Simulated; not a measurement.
# BF3 (boron trifluoride): levels of theory compared

We compute a comparison of 6 runs (BLYP/STO-3G, CAM-B3LYP/STO-3G, HSE06/STO-3G, PBE0/STO-3G, BCCD(T)/STO-3G, CCSDT(Q)/STO-3G) of BF3 (boron trifluoride). 

The calculation is run with an electronic-structure code.

43 further runs of the same task are left out: 4 that didn't finish, 39 set aside as unsound or not needed.

**What is known from experiment.**

Boron trifluoride is a planar molecule of $D_{3h}$ symmetry. A compiled B–F distance, obtained from electron diffraction and infrared data, is $1.313$ Å [8].

Compiled vibrational fundamentals for the isotopologue $^{10}$BF$_3$ are $888\ \mathrm{cm^{-1}}$ for $\nu_1$ ($A_1'$), $718\ \mathrm{cm^{-1}}$ for $\nu_2$ ($A_2''$), $1505\ \mathrm{cm^{-1}}$ for $\nu_3$ ($E'$) and $482\ \mathrm{cm^{-1}}$ for $\nu_4$ ($E'$) [6]. In absolute terms the boron mass matters most for $\nu_3$, which lies some $50\ \mathrm{cm^{-1}}$ lower in the more abundant $^{11}$BF$_3$, whereas $\nu_1$ leaves the boron atom at rest and is almost unaffected. Compared with a static calculation, vibrational averaging lengthens the bond by a few thousandths of an ångström, and anharmonicity places the fundamentals about 1–2 % below the harmonic wavenumbers.

The compiled enthalpy of formation of the gas from the elements is $-271.082\ \mathrm{kcal\,mol^{-1}}$ at 0 K [1] and $-1135.95 \pm 0.8\ \mathrm{kJ\,mol^{-1}}$ at 298.15 K [2]. The standard molar entropy of the gas at 298.15 K is given as $254.12\ \mathrm{J\,mol^{-1}\,K^{-1}}$ [5].

Compiled ionisation energies from ultraviolet photoelectron spectroscopy cover four bands. The first, assigned to $1a_2'$, has an adiabatic energy of $15.57 \pm 0.02$ eV and a vertical energy of $15.95 \pm 0.02$ eV [4]. In the same order, the values are $16.30 \pm 0.01$ and $16.67 \pm 0.01$ eV for $1e''$, $16.92 \pm 0.01$ and $17.14 \pm 0.01$ eV for $3e'$, and $18.98 \pm 0.01$ and $19.13 \pm 0.02$ eV for $1a_2''$ [4]. The assignment of the first three bands is disputed: another study gives them to $3e'$, $1a_2'$ and $1e''$, in that order [4]. The gap between adiabatic and vertical energies narrows from $0.38$ eV in the first band to $0.15$ eV in the last.

Vacuum-ultraviolet absorption was measured with synchrotron radiation on gas enriched in $^{10}$B, at pressures up to 101 kPa; the uncertainty of $\pm 0.25$ nm on each peak reflects the spectrometer resolution [3]. The absorption in this range is very weak. Peaks occur at $137.88$, $139.41$ and $140.76$ nm in one band, and at $154.56$, $157.37$ and $159.95$ nm in a second [3]. A third band has peaks at $193.97$, $195.59$, $197.04$, $198.62$, $200.16$, $201.70$ and $203.37$ nm, tentatively read as a vibrational series of a transition that changes the molecular symmetry [3]. Neighbouring peaks in this band are about $0.05$ eV apart; if the reading is right, they mark vibronic levels, and no single one gives the vertical excitation energy. At shorter wavelengths, earlier work quoted in the same paper found its longest-wavelength distinctive feature at 95 nm, with a peak cross section of 45 Mb [3].

The compiled average dipole polarizability of the ground state is $3.31 \times 10^{-24}\ \mathrm{cm^3}$ [7]. This is well above the usual electronic polarizability, about $2.4 \times 10^{-24}\ \mathrm{cm^3}$, and is unsuited to comparison with a purely electronic result.

Compiled nuclear magnetic resonance data give a $^{19}$F shift of $-131$ ppm relative to CFCl$_3$, a $^{11}$B shift of $10$ ppm relative to Et$_2$O·BF$_3$, and a one-bond $^{11}$B–$^{19}$F coupling of $15$ Hz [9].

Sources

[1] a printed reference work, on thermochemical data of barium, beryllium, bismuth, boron compounds
[2] a printed reference work, on standard thermochemical values of elements and compounds
[3] "High-resolution, vacuum-ultraviolet absorption spectrum of boron trifluoride" (2014, arXiv:1410.4737)
[4] a printed reference work, on ultraviolet photoelectron ionization energies of small molecules
[5] a printed reference work, on thermodynamic functions of common elements and compounds
[6] a printed reference work, on vibrational frequencies of planar XY3 molecules and ions
[7] a printed reference work, on average electric dipole polarizabilities of molecules
[8] a printed reference work, on gas-phase structures of small inorganic molecules
[9] a printed reference work, on NMR chemical shifts and coupling constants of heteronuclei

The runs below aren't set against these values.

## 1. Starting point

BF3: 4 atoms, total charge 0, spin state singlet. SMILES: `FB(F)F`. The B2–F1 distance was set to 3.278 Å, away from the relaxed value. At this shape a bond of the SMILES string is far longer than usual.

Bond lengths: B2–F3 1.311 Å, B2–F4 1.311 Å. Angles: F3–B2–F4 120.0°.

## 2. The energy at BLYP/STO-3G (run 1)

The input, job.yaml:

```yaml
crystal:
  periodic: [false, false, false]
  atoms:
    - symbol: F
      position_ang: [1.359663, 0.526857, 2.935725]
    - symbol: B
      position_ang: [0.000020, -0.000000, 0.000010]
    - symbol: F
      position_ang: [-0.265170, -1.223510, -0.389620]
    - symbol: F
      position_ang: [-0.278730, 1.012770, -0.784660]
basis:
  gaussian:
    orbitals: STO-3G
accuracy: high
hamiltonian:
  xc: {name: BLYP}
```

Run with:

```sh
dft run job.yaml --threads 1 --pin off --max-ram 3480MiB --events-out events.jsonl --progress --plain --runs-dir runs
```

The log of the run:

```text
Warning: RAYON_NUM_THREADS=1 ignored (pool sized by the plan → 1); use --threads N
Functional definition: BLYP
  name "BLYP"
  parameter beta = 0.0042
  parameter a = 0.04918
  parameter b = 0.132
  parameter c = 0.2533
  parameter d = 0.349
  exchange = b88_x(beta = beta)
  correlation = lyp_c(a = a, b = b, c = c, d = d)
329 factors; integrals over basis functions are off by at most 3.2e-8 eV
mean field evaluation 1: about -8683.1948 eV, gradient 1.0e1 eV
mean field evaluation 2: about -8287.9357 eV, gradient 1.9e1 eV
mean field evaluation 4: about -8682.8790 eV, gradient 7.3e0 eV
mean field evaluation 8: about -8693.6771 eV, gradient 3.1e-1 eV
mean field evaluation 16: about -8693.6397 eV, gradient 2.0e-8 eV
mean field -8693.63970363 eV, -319.4853663479 hartree, gradient 2.0e-8 eV, S^2 0.000000; 2 other end points of the search recorded, 0 dependent functions left out
reference -8693.63973133 eV, -319.4853673656 hartree; 16, 16 occupied and 4, 4 virtual orbitals, 329 factors
Total energy: -8693.63973133 eV, -319.4853673656 hartree
```

Run time: 1.1 s. Hardware: 1 thread of Arm Neoverse V1, shared host; peak memory 0.091 GiB.

## 3. A single-point energy at CAM-B3LYP/STO-3G (run 2)

The input, molecule.yaml:

```yaml
crystal:
  periodic: [false, false, false]
  atoms:
    - {symbol: F, position_ang: [1.359663, 0.526857, 2.935725]}
    - {symbol: B, position_ang: [0.000020, -0.000000, 0.000010]}
    - {symbol: F, position_ang: [-0.265170, -1.223510, -0.389620]}
    - {symbol: F, position_ang: [-0.278730, 1.012770, -0.784660]}
basis:
  gaussian:
    orbitals: STO-3G
hamiltonian:
  xc: {name: CAM-B3LYP}
accuracy: high
```

Run with:

```sh
dft run molecule.yaml --threads 1 --pin off --max-ram 3480MiB --events-out events.jsonl --progress --plain --runs-dir runs
```

The log of the run:

```text
Warning: RAYON_NUM_THREADS=1 ignored (pool sized by the plan → 1); use --threads N
Functional definition: CAM-B3LYP
  name "CAM-B3LYP"
  parameter alpha = 0.19
  parameter beta = 0.46
  parameter omega = 0.33/bohr
  parameter ac = 0.81
  exchange = (1 - alpha - beta)*b88_x + beta*b88_x_sr(omega) + alpha*exact_x + beta*exact_x_lr(omega)
  correlation = (1 - ac)*vwn5_c + ac*lyp_c
329 factors; integrals over basis functions are off by at most 3.2e-8 eV
170 factors; integrals over basis functions are off by at most 8.0e-10 eV
mean field evaluation 1: about -8680.9284 eV, gradient 2.1e1 eV
mean field evaluation 2: about -8288.4660 eV, gradient 3.0e1 eV
mean field evaluation 4: about -8682.3401 eV, gradient 6.7e0 eV
mean field evaluation 8: about -8670.8850 eV, gradient 3.1e1 eV
mean field evaluation 16: about -8691.1772 eV, gradient 2.5e-9 eV
mean field -8691.17721693 eV, -319.3948716307 hartree, gradient 2.4e-8 eV, S^2 0.000000; 2 other end points of the search recorded, 0 dependent functions left out
reference -8691.17722677 eV, -319.3948719922 hartree; 16, 16 occupied and 4, 4 virtual orbitals, 329 factors
Total energy: -8691.17722677 eV, -319.3948719922 hartree
```

It took 1.4 s on 1 thread of Arm Neoverse V1, shared host; peak memory 0.093 GiB.

Runs 3 to 5 aren't shown in full; the table further down has their settings and results.

## 4. The energy at CCSDT(Q)/STO-3G (run 6)

The input, run.yaml:

```yaml
basis:
  gaussian:
    orbitals: STO-3G
crystal:
  periodic: [false, false, false]
  atoms:
    - {symbol: F, position_ang: [1.359663, 0.526857, 2.935725]}
    - {symbol: B, position_ang: [0.000020, -0.000000, 0.000010]}
    - {symbol: F, position_ang: [-0.265170, -1.223510, -0.389620]}
    - {symbol: F, position_ang: [-0.278730, 1.012770, -0.784660]}
correlation:
  method: ccsdt_q
  frozen_orbitals: {B: 1, F: 1}
accuracy: high
scf:
  omitted_lower_state_checks: [cluster_reference, increment]
```

Run with:

```sh
dft run run.yaml --threads 1 --pin off --max-ram 3480MiB --events-out events.jsonl --progress --plain --runs-dir runs
```

The log of the run:

```text
Warning: RAYON_NUM_THREADS=1 ignored (pool sized by the plan → 1); use --threads N
[... 14 lines left out ...]
4 core orbitals not correlated: weight in the atoms' cores, before any rotation towards them, 1.000 or more for the frozen orbitals, at most 0.000 for the correlated occupied ones
[... 58 lines left out ...]
WARN: these amplitudes may be one of several solutions (largest doubles amplitude 0.95, level shift 17.59 eV)
Total energy: -8668.39815555 eV, -318.5577565653 hartree
Checks for a lower state left out: cluster_reference, increment
```

Run time: 1.1 s. Hardware: 1 thread of Arm Neoverse V1, shared host.

## 5. All runs side by side

```
run             level  frozen core orbitals  energy (Eh)  wall time
  1       BLYP/STO-3G                     –  -319.485367      1.1 s
  2  CAM-B3LYP/STO-3G                     –  -319.394872      1.4 s
  3      HSE06/STO-3G                     –  -319.262155      1.9 s
  4       PBE0/STO-3G                     –  -319.271792      1.2 s
  5    BCCD(T)/STO-3G                     4  -318.563826      0.4 s
  6   CCSDT(Q)/STO-3G                     4  -318.557757      1.1 s
```

## 6. Results

| quantity | value |
| --- | --- |
| run 6: total energy | -318.55776 Eh |
| run 6: correlation energy (4 core orbitals frozen) | -358.2 mEh |
| run 6: T1 diagnostic | 0.042 |

In words: Totals of different functionals can't be ranked against each other. In runs 5, 6 the log says that unrestricted orbitals would lower the reference, so the values rest on an unstable closed-shell determinant (other closed-shell runs at this shape may share the fault). In runs 1, 2, 3, 4, 5, 6 the basis is minimal, so the values are rough. All runs together took 7.1 s, the longest 1.9 s.
